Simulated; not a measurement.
# IBr: one species, many methods

Aim: compute IBr with functionals from several rungs and with coupled cluster. The yardstick is the atomisation energy at the CCSD(T) limit.

Method: functionals in def2-TZVPP, the program's frozen cores in correlated methods; program: unnamed code, Gaussian basis.

Levels to be run: LDA (SPW92), PBE-D4, revPBE-D4, BLYP-D4, r2SCAN-D4, B97M-V, PBE0-D4, B3LYP-D4, r2SCANh-D4, r2SCAN0-D4, HSE06-D4, BHLYP-D4, CAM-B3LYP-D4, LC-ωPBE, ωB97X-V, ωB97M-V, B2PLYP, PBE-QIDH; CCSD(T)/def2-SVP; CCSD(T)/def2-TZVPP; CCSD(T)/def2-QZVPP; extrapolation to the limit; RPA on PBE.

## 1. The geometry

All runs share one geometry, relaxed beforehand with PBE0-D4 in a triple-zeta def2 set. I takes the def2 core potential; no spin-orbit term is included.

SMILES `BrI`, 2 atoms, charge 0, spin multiplicity 1.

Atoms are counted from 1 here; the program's logs count them from 0.

Bond lengths: Br1–I2 2.464 Å.

## 2. LDA

This LDA is Slater exchange with PW92 correlation.

The input, in.yaml:

```yaml
crystal:
  periodic: [false, false, false]
  atoms:
    - {symbol: Br, position_ang: [-0.000000, 0.000000, -0.002925]}
    - {symbol: I, position_ang: [0.000000, -0.000000, 2.460895]}
basis:
  gaussian: {orbitals: def2-TZVPP}
hamiltonian: {xc: lda}
output: {orbitals: {seedname: orbitals}}
```

Command:

```
> dft run in.yaml --threads 4 --pin off --events-out ev --progress --plain --max-ram 10444MiB
```

The runs that follow: PBE-D4 (GGA); revPBE-D4 (GGA); BLYP-D4 (GGA); r2SCAN-D4 (meta-GGA); B97M-V (meta-GGA); B3LYP-D4 (hybrid); r2SCANh-D4 (hybrid); r2SCAN0-D4 (hybrid); HSE06-D4 (hybrid); BHLYP-D4 (hybrid); CAM-B3LYP-D4 (range-separated); LC-ωPBE (range-separated); ωB97X-V (range-separated); ωB97M-V (range-separated); B2PLYP (double hybrid); PBE-QIDH (double hybrid); CCSD(T) in def2-SVP; CCSD(T) in def2-TZVPP; CCSD(T) in def2-QZVPP; RPA on PBE orbitals.

Before running them: what should the planned runs give, taken together? Wanted: atomisation energy, CCSD(T)/CBS; farthest beyond LDA; mean size of error, GGA; mean size of error, meta-GGA; mean size of error, hybrid; mean size of error, range-separated; mean size of error, double hybrid; gap, smallest and largest; T1 diagnostic.

The runs gave:

```
                               quantity                                     value
        atomisation energy, CCSD(T)/CBS                             54.1 kcal/mol
functionals within 0.5 kcal/mol (1.0 %)   none; nearest revPBE-D4 (-1.8 kcal/mol)
                    farthest beyond LDA                 BHLYP-D4 (-11.1 kcal/mol)
                mean size of error, GGA                              2.3 kcal/mol
           mean size of error, meta-GGA                              4.0 kcal/mol
             mean size of error, hybrid                              5.6 kcal/mol
    mean size of error, range-separated                              7.8 kcal/mol
      mean size of error, double hybrid                              6.3 kcal/mol
              gap, smallest and largest  1.99 eV (LDA (SPW92)), 8.92 eV (LC-ωPBE)
                          T1 diagnostic                                    0.0071
triples share of the correlation energy                                     2.6 %
```

The LDA atomisation energy is off by 15.6 kcal/mol (29 %): it overbinds. PBE-D4 is off by +2.0 kcal/mol. Double hybrids carry the basis error of their MP2 part in triple zeta, and no dispersion term here, so their miss is partly the set-up's. By mean error the best rung here is GGA (2.3 kcal/mol) and the worst beyond LDA is range-separated (7.8 kcal/mol). RPA and LDA stand outside this count. The reference freezes the cores and leaves out spin-orbit coupling and excitations past (T), and its outer-core shells are covered unevenly, so misses under about 0.5 kcal/mol can't be ranked. All levels share the lack of spin-orbit coupling, which lowers the free heavy atoms and so the true binding. Hartree-Fock recovers 30 % of the binding; the rest is correlation. CCSD(T) in def2-SVP is off by -16.7 kcal/mol, worse than the median functional, from the basis alone. Orbital gaps span 2.0 to 8.9 eV; exact exchange widens them. Against the measured enthalpy of formation, CCSD(T)/CBS is off by -11.7 kcal/mol and PBE-D4 by -13.8 kcal/mol. Left out at every level are anharmonicity, which would lower the calculated values a little, and the spin-orbit lowering of the Br, I atoms, which would raise them by several kJ/mol an atom or more for Cl, Br and I; core-valence correlation, missing in the reference, would lower it. Correlated methods include outer-core shells of Br, I, which these sets cover unevenly.

**Sources of the measured values.**

Iodine monobromide is a heteronuclear diatomic interhalogen; the values below refer to the gas-phase molecule.

The equilibrium I–Br distance from microwave spectroscopy is 2.4691 Å [7]. A compiled bond length of 2.485 Å [8] is an older value and is too long for the equilibrium distance.

Compiled values for the dissociation of IBr into iodine and bromine atoms are 41.9 kcal/mol [4] and 1.82 eV [6], which are equal within rounding. The first is listed for 298 K but matches the dissociation energy at 0 K; the bond enthalpy at 298 K is higher by roughly 0.6 kcal/mol. An experimental bond energy of 42.8 kcal/mol is also tabulated [5], 0.9 kcal/mol above the first.

The compiled standard enthalpy of formation of the gas is 9.76 kcal/mol [1], or 40.8 kJ/mol at 298.15 K [3], the same value in different units. At 0 K it is 11.91 ± 0.02 kcal/mol [2]. The two temperatures imply different reference states, since bromine is conventionally liquid at 298 K but solid at 0 K, so the values are not interchangeable.

X-ray absorption was recorded through the ion yield from an effusive jet of IBr, using synchrotron radiation. The pre-edge resonance at the Br K-edge, a transition from Br 1s to the 4pσ* orbital, lies at about 13474 eV, roughly 1 eV higher than in Br₂ and 2 eV lower than in CF₃Br [9]. The I K-edge has its inflection point at about 33165 eV, on an energy scale calibrated at the Xe K-edge; it is broadened by a lifetime width of about 10 eV and by pre-edge resonances [9]. Neither energy is a direct measure of a 1s ionization energy.

Sources

[1] a printed reference work, on standard formation enthalpies of inorganic substances
[2] a printed reference work, on enthalpies of formation of small gas molecules
[3] a printed reference work, on standard thermodynamic properties of inorganic substances
[4] a printed reference work, on bond dissociation energies of gaseous molecules
[5] a printed reference work, on polar covalence and bond energies of gaseous halides
[6] a printed reference work, on electron affinities and diatomic molecule dissociation energies
[7] a printed reference work, on gas-phase molecular structures of inorganic compounds
[8] a printed reference work, on equilibrium geometries of small main-group molecules
[9] "X-ray induced electron and ion fragmentation dynamics in IBr" (2023, arXiv:2302.02495)

Active Thermochemical Tables 1.112 reports, for the gas of BrI at 298.15 K: enthalpy of formation 40.769 ± 0.066 kJ/mol.

Time and hardware: 23 of the runs behind this (inputs of 2 atoms) took 0.3 to 7 s of wall time each (median 0.85 s), on 4 threads of Arm Neoverse V2. For example: BLYP-D4/def2-TZVPP single point, 0.4 s; PBE-D4/def2-TZVPP single point, 0.5 s; CAM-B3LYP-D4/def2-TZVPP single point, 0.6 s; r2SCANh-D4/def2-TZVPP single point, 1.1 s; CCSD(T)/def2-TZVPP single point, 1.6 s; CCSD(T)/def2-QZVPP single point, 7 s. The times give a sense of scale, and aren't a controlled comparison. The hosts were shared, so the times are rough. The program was a development build.
